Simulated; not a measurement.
**Zr: the equilibrium cell**

Aim: relax this structure of elemental Zr; it need not be the element's stable one.

Computed with an electronic-structure code (DFT PBE+D3(BJ), scalar-relativistic, plane waves, PAW, unless a step's input says otherwise).

## Step 1: Starting point

Symmetry: P6_3/mmc, No. 194, hexagonal system. The conventional cell has a = 3.239 Å, b = 3.239 Å, c = 5.172 Å, α = 90.00°, β = 90.00°, γ = 120.00°. Zr (site symmetry -6m2) has 12 Zr at 3.19 to 3.24 Å as nearest neighbours.

As a file:

```cif
data_structure
_symmetry_space_group_name_H-M 'P6_3/mmc'
_symmetry_Int_Tables_number 194
_cell_length_a 3.2392
_cell_length_b 3.2392
_cell_length_c 5.1722
_cell_angle_alpha 90.000
_cell_angle_beta 90.000
_cell_angle_gamma 120.000
_cell_volume 47.00
loop_
_atom_site_label
_atom_site_type_symbol
_atom_site_symmetry_multiplicity
_atom_site_Wyckoff_symbol
_atom_site_fract_x
_atom_site_fract_y
_atom_site_fract_z
_atom_site_occupancy
Zr1 Zr 2 c 0.33333 0.66667 0.25000 1
```

Source of the structure: the Materials Project (structure only).

(A quick probe on a coarse mesh, which set the mesh and smearing, is not shown.)

## Step 3: The relaxation

Contents of input.yaml:

```yaml
crystal:
  lattice:
    - [3.2392314131, 0.0, 0.0]
    - [-1.6196157065, 2.8052566925, 0.0]
    - [0.0, 0.0, 5.17222]
  atoms:
    - { symbol: Zr, position: [0.33333333, 0.66666667, 0.25] }
    - { symbol: Zr, position: [0.66666667, 0.33333333, 0.75] }
basis:
  ecutwfc: 420
kpoints:
  mp_grid: { grid: [15, 15, 8] }
hamiltonian:
  xc: pbe
  dispersion: d3bj
scf:
  occupations: { method: gaussian, width: 0.1 }
output:
  forces: true
  stress: true
  eigenvalues: true
relax:
  adjacent_minimum: "off"
  f_tol: 0.005
  max_steps: 80
  cell: { stress_tol: 0.05 }
```

What does the calculation give? Wanted: relaxed cell; volume; energy, smearing taken to zero; gap on the mesh; remaining pressure.

**Answer**, as computed:

```
                      quantity                                                                       value
                  relaxed cell  a = 3.183 Å, b = 3.183 Å, c = 5.115 Å, α = 90.00°, β = 90.00°, γ = 120.00°
          space group (0.01 Å)                                                          P6_3/mmc (No. 194)
                        volume                                                               22.44 Å³/atom
energy, smearing taken to zero                                                          -4184.3732 eV/atom
               gap on the mesh                                                                none (metal)
            remaining pressure                                                                    0.00 GPa
```

In words: Relaxation lowered the volume by 4.5 %. Measured lattice constant a of Zr: 3.232 Å (298.15 K; a printed reference work, data compilation). This calculation gives 3.183 Å (-1.5 %). Measured lattice constant c of Zr: 5.147 Å (298.15 K; a printed reference work, data compilation). This calculation gives 5.115 Å (-0.6 %). That is the cell relaxed with PBE+D3(BJ), without thermal expansion or zero-point motion. The mesh shows no gap.

**Sources of the measured values.**

From a printed reference work, data compilation, for a bulk crystal of Zr at 298.15 K: lattice constant a 3.232 Å; lattice constant c 5.147 Å.

Wall times with 2 atoms in the input: PBE+D3(BJ) single point, 0.36 s; PBE+D3(BJ) cell relaxation, 8.8 s. They ran on 2 threads (processor not recorded). Each time covers all that its run computed. The program was a development build.
